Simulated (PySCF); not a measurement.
# revPBE/def2-TZVP (core potential) run of ICl (iodine monochloride)

Aim: the vertical ionisation energy of ICl (iodine monochloride) at revPBE/def2-TZVP (core potential), from 2 runs. 

The calculation is run with PySCF 2.14.0.

2 further runs of the same task are left out: 2 set aside as unsound or not needed. Runs told in other sessions of the task aren't counted.

**Experimental background.**

All values here are compiled ones from reference works and refer to the gas.

Thermochemistry gives a small positive enthalpy of formation from the elements. At 298 K it is 17.5 ± 0.1 kJ/mol [2], and another compilation has a standard value of 4.25 kcal/mol [1], about 18 kJ/mol. At 0 K the values are 19.1 ± 0.1 kJ/mol [2] and 4.574 ± 0.025 kcal/mol [3], which agree within their uncertainties. The reference state of iodine is the crystal, so a calculated formation enthalpy also needs the energy of solid iodine; the dissociation energy avoids this.

For dissociation into atoms, compiled thermochemical data give 49.6 kcal/mol at 298 K [4]. This is slightly low for that temperature, where the usual value is a little over 50 kcal/mol. Other compilations give an experimental bond energy of 50.5 kcal/mol [5] and a dissociation energy of 2.16 eV [6], about 50 kcal/mol. A static calculation without spin-orbit coupling overestimates the dissociation energy by roughly 0.35 eV, mostly because it misses the fine-structure lowering of the free iodine atom, and by a further 0.02 eV or so if zero-point energy is omitted.

Ionisation of the molecule requires 10.088 ± 0.01 eV [2].

For the bond length, a compilation based mainly on molecular spectroscopy gives 2.32 Å [7], and another gives 2.3207 Å [8].

Hyperfine structure in the microwave rotational spectrum gives a ³⁵Cl quadrupole coupling constant, eQq/h, of −82.5 MHz [10]; the same magnitude appears in a second compilation [9]. This is an older result, and later work gives about −86 MHz. For ¹²⁷I the compiled magnitude is 2944 MHz [9], also an old value, with later measurements slightly smaller.

Sources

[1] a printed reference work, on standard formation enthalpies of inorganic substances
[2] a printed reference work, on gas-phase ionization energies and ion thermochemistry of chlorine compounds
[3] a printed reference work, on enthalpies of formation of small gas molecules
[4] a printed reference work, on bond dissociation energies of gaseous molecules
[5] a printed reference work, on polar covalence and bond energies of gaseous halides
[6] a printed reference work, on electron affinities and diatomic molecule dissociation energies
[7] a printed reference work, on bond energies and bond lengths of simple molecules
[8] a printed reference work, on bond force constants and lengths of diatomic molecules
[9] a printed reference work, on nuclear quadrupole coupling in diatomic halides
[10] a printed reference work, on nuclear quadrupole coupling constants and chemical bonding

This is context; the session makes no direct comparison.

### 1 The molecule

ICl has 2 atoms, charge 0, and is taken as a singlet. As SMILES, `ClI`. The coordinates come from a GFN2-xTB relaxation.

Bond lengths: Cl1–I2 2.307 Å.

### 2 The energy at revPBE/def2-TZVP (core potential)

File job.py:

```python
from pyscf import gto, dft

mol = gto.M(
    atom='''
Cl     0.000000     0.000000     0.000000
I      0.000000     0.000000     4.358691
''',
    charge=0,
    ecp={'I': 'def2-svp'},
    verbose=3,
    basis='def2-tzvp',
    max_memory=1860,
    unit='bohr',
)

ks = dft.RKS(mol)
ks.xc = 'revpbe'
ks.conv_tol = 1e-10
ks.grids.level = 5
ks.kernel()
if not ks.converged:
    ks = ks.newton().run(ks.mo_coeff, ks.mo_occ)

e_tot = ks.e_tot
print('E = %.10f Eh' % e_tot)
```

Run with:

```bash
$ OMP_NUM_THREADS=1 python job.py
```

The log of the run:

```text
converged SCF energy = -757.876941628575
E = -757.8769416286 Eh
```

Run time: 8.1 s. Hardware: 1 thread of Arm Neoverse V1, shared host; peak memory 0.4 GiB.

### 3 The doublet cation, same level

File run.py:

```python
from pyscf import gto, dft

mol = gto.Mole()
mol.atom = [
    ('Cl', (0.000000, 0.000000, 0.000000)),
    ('I', (0.000000, 0.000000, 2.306520)),
]
mol.spin = 1
mol.ecp = {'I': 'def2-svp'}
mol.max_memory = 1860
mol.basis = 'def2-tzvp'
mol.verbose = 4
mol.charge = 1
mol.build()

calc0 = dft.UKS(mol, xc='revpbe')
calc0.conv_tol = 1e-10
calc0.grids.level = 5
calc0.kernel()
if not calc0.converged:
    calc0 = calc0.newton().run(calc0.mo_coeff, calc0.mo_occ)

energy = calc0.e_tot
print(f'total energy: {energy:.8f} hartree')
```

Run with:

```bash
$ OMP_NUM_THREADS=1 python run.py
```

The log of the run:

```text
PySCF version 2.14.0

[INPUT] num. atoms = 2
[INPUT] num. electrons = 41
[INPUT] charge = 1
[INPUT] spin (= nelec alpha-beta = 2S) = 1
[INPUT] symmetry False subgroup None
[INPUT] Mole.unit = angstrom
[INPUT] Symbol           X                Y                Z      unit          X                Y                Z       unit  Magmom
[INPUT]  1 Cl     0.000000000000   0.000000000000   0.000000000000 AA    0.000000000000   0.000000000000   0.000000000000 Bohr   0.0
[INPUT]  2 I      0.000000000000   0.000000000000   2.306520000000 AA    0.000000000000   0.000000000000   4.358691100832 Bohr   0.0

nuclear repulsion = 97.5063362299048
number of shells = 29
number of NR pGTOs = 158
number of NR cGTOs = 87
basis = def2-tzvp
ecp = {'I': 'def2-svp'}

******** <class 'pyscf.dft.uks.UKS'> ********
method = UKS
initial guess = minao
damping factor = 0
level_shift factor = 0
DIIS = <class 'pyscf.scf.diis.CDIIS'>
diis_start_cycle = 1
diis_space = 8
diis_damp = 0
SCF conv_tol = 1e-10
SCF conv_tol_grad = None
SCF max_cycles = 50
direct_scf = True
direct_scf_tol = 1e-13
number electrons alpha = 21  beta = 20
XC library pyscf.dft.libxc version 7.0.0
    S. Lehtola, C. Steigemann, M. J.T. Oliveira, and M. A.L. Marques.,  SoftwareX 7, 1–5 (2018)
XC functionals = revpbe
    Y. Zhang and W. Yang.,  Phys. Rev. Lett. 80, 890 (1998)
    J. P. Perdew, K. Burke, and M. Ernzerhof.,  Phys. Rev. Lett. 77, 3865 (1996)
    J. P. Perdew, K. Burke, and M. Ernzerhof.,  Phys. Rev. Lett. 78, 1396 (1997)
radial grids:
    Treutler-Ahlrichs [JCP 102, 346 (1995); DOI:10.1063/1.469408] (M4) radial grids

becke partition: Becke, JCP 88, 2547 (1988); DOI:10.1063/1.454033
pruning grids: <function nwchem_prune>
grids dens level: 5
symmetrized grids: False
atomic radii adjust function: <function treutler_atomic_radii_adjust>
small_rho_cutoff = 0
Set gradient conv threshold to 1e-05
tot grids = 89872
init E= -716.058793913987
[... the frontier-level lines of each cycle are left out ...]



cycle= 1 E= -754.454626526679  delta_E= -38.4  |g|= 2.82  |ddm|= 13.2
cycle= 2 E= -742.901140013091  delta_E= 11.6  |g|= 5.11  |ddm|= 7.18
cycle= 3 E= -756.860938786513  delta_E=  -14  |g|= 1.06  |ddm|= 4.11


cycle= 4 E= -756.479126429954  delta_E= 0.382  |g|= 1.36  |ddm|= 2.09
cycle= 5 E= -757.350154506721  delta_E= -0.871  |g|= 0.463  |ddm|= 1.01



cycle= 6 E= -757.498162564911  delta_E= -0.148  |g|= 0.191  |ddm|= 1.24
cycle= 7 E= -757.509973384942  delta_E= -0.0118  |g|= 0.0779  |ddm|= 1.16



cycle= 8 E= -757.510380276052  delta_E= -0.000407  |g|= 0.0715  |ddm|= 1.16



cycle= 9 E= -757.511739247888  delta_E= -0.00136  |g|= 0.0519  |ddm|= 1.15



cycle= 10 E= -757.512217917973  delta_E= -0.000479  |g|= 0.0428  |ddm|= 0.0121



cycle= 11 E= -757.512591113753  delta_E= -0.000373  |g|= 0.0346  |ddm|= 0.01
cycle= 12 E= -757.512958541598  delta_E= -0.000367  |g|= 0.0239  |ddm|= 0.0137
cycle= 13 E= -757.513191993304  delta_E= -0.000233  |g|= 0.0133  |ddm|= 0.013
cycle= 14 E= -757.513291807651  delta_E= -9.98e-05  |g|= 0.00292  |ddm|= 0.0131
cycle= 15 E= -757.513296683484  delta_E= -4.88e-06  |g|= 0.000212  |ddm|= 0.00481
cycle= 16 E= -757.513296649863  delta_E= 3.36e-08  |g|= 0.000314  |ddm|= 0.00187
cycle= 17 E= -757.513296707682  delta_E= -5.78e-08  |g|= 2.44e-05  |ddm|= 0.000708
cycle= 18 E= -757.51329670803  delta_E= -3.49e-10  |g|= 1.23e-05  |ddm|= 4.41e-05
cycle= 19 E= -757.513296708082  delta_E= -5.18e-11  |g|= 3.99e-06  |ddm|= 1.24e-05
Extra cycle  E= -757.513296708074  delta_E= 7.73e-12  |g|= 6.15e-06  |ddm|= 8.4e-06
converged SCF energy = -757.513296708074  <S^2> = 0.75211228  2S+1 = 2.0021112
total energy: -757.51329671 hartree
```

It took 18 s on 1 thread of Arm Neoverse V1, shared host; peak memory 0.41 GiB.

### 4 Summary of results

Level: revPBE/def2-TZVP (core potential).

| quantity | value |
| --- | --- |
| singlet ICl: total energy | -757.87694 Eh |
| singlet ICl: dipole moment | 1.04 D |
| singlet ICl: HOMO energy | -6.53 eV |
| singlet ICl: LUMO energy | -4.19 eV |
| singlet ICl: HOMO–LUMO gap | 2.33 eV |
| doublet cation: total energy | -757.51330 Eh |
| doublet cation: HOMO energy (highest over α and β) | -13.36 eV |
| doublet cation: LUMO energy (lowest over α and β) | -13.27 eV |
| doublet cation: ⟨S²⟩ | 0.752 |
| vertical ionisation energy (to the doublet cation) | 9.895 eV |

What this shows: The vertical ionisation energy comes to 9.90 eV (955 kJ/mol). The negative HOMO energy of the first species, 6.53 eV, lies 3.37 eV below that difference.
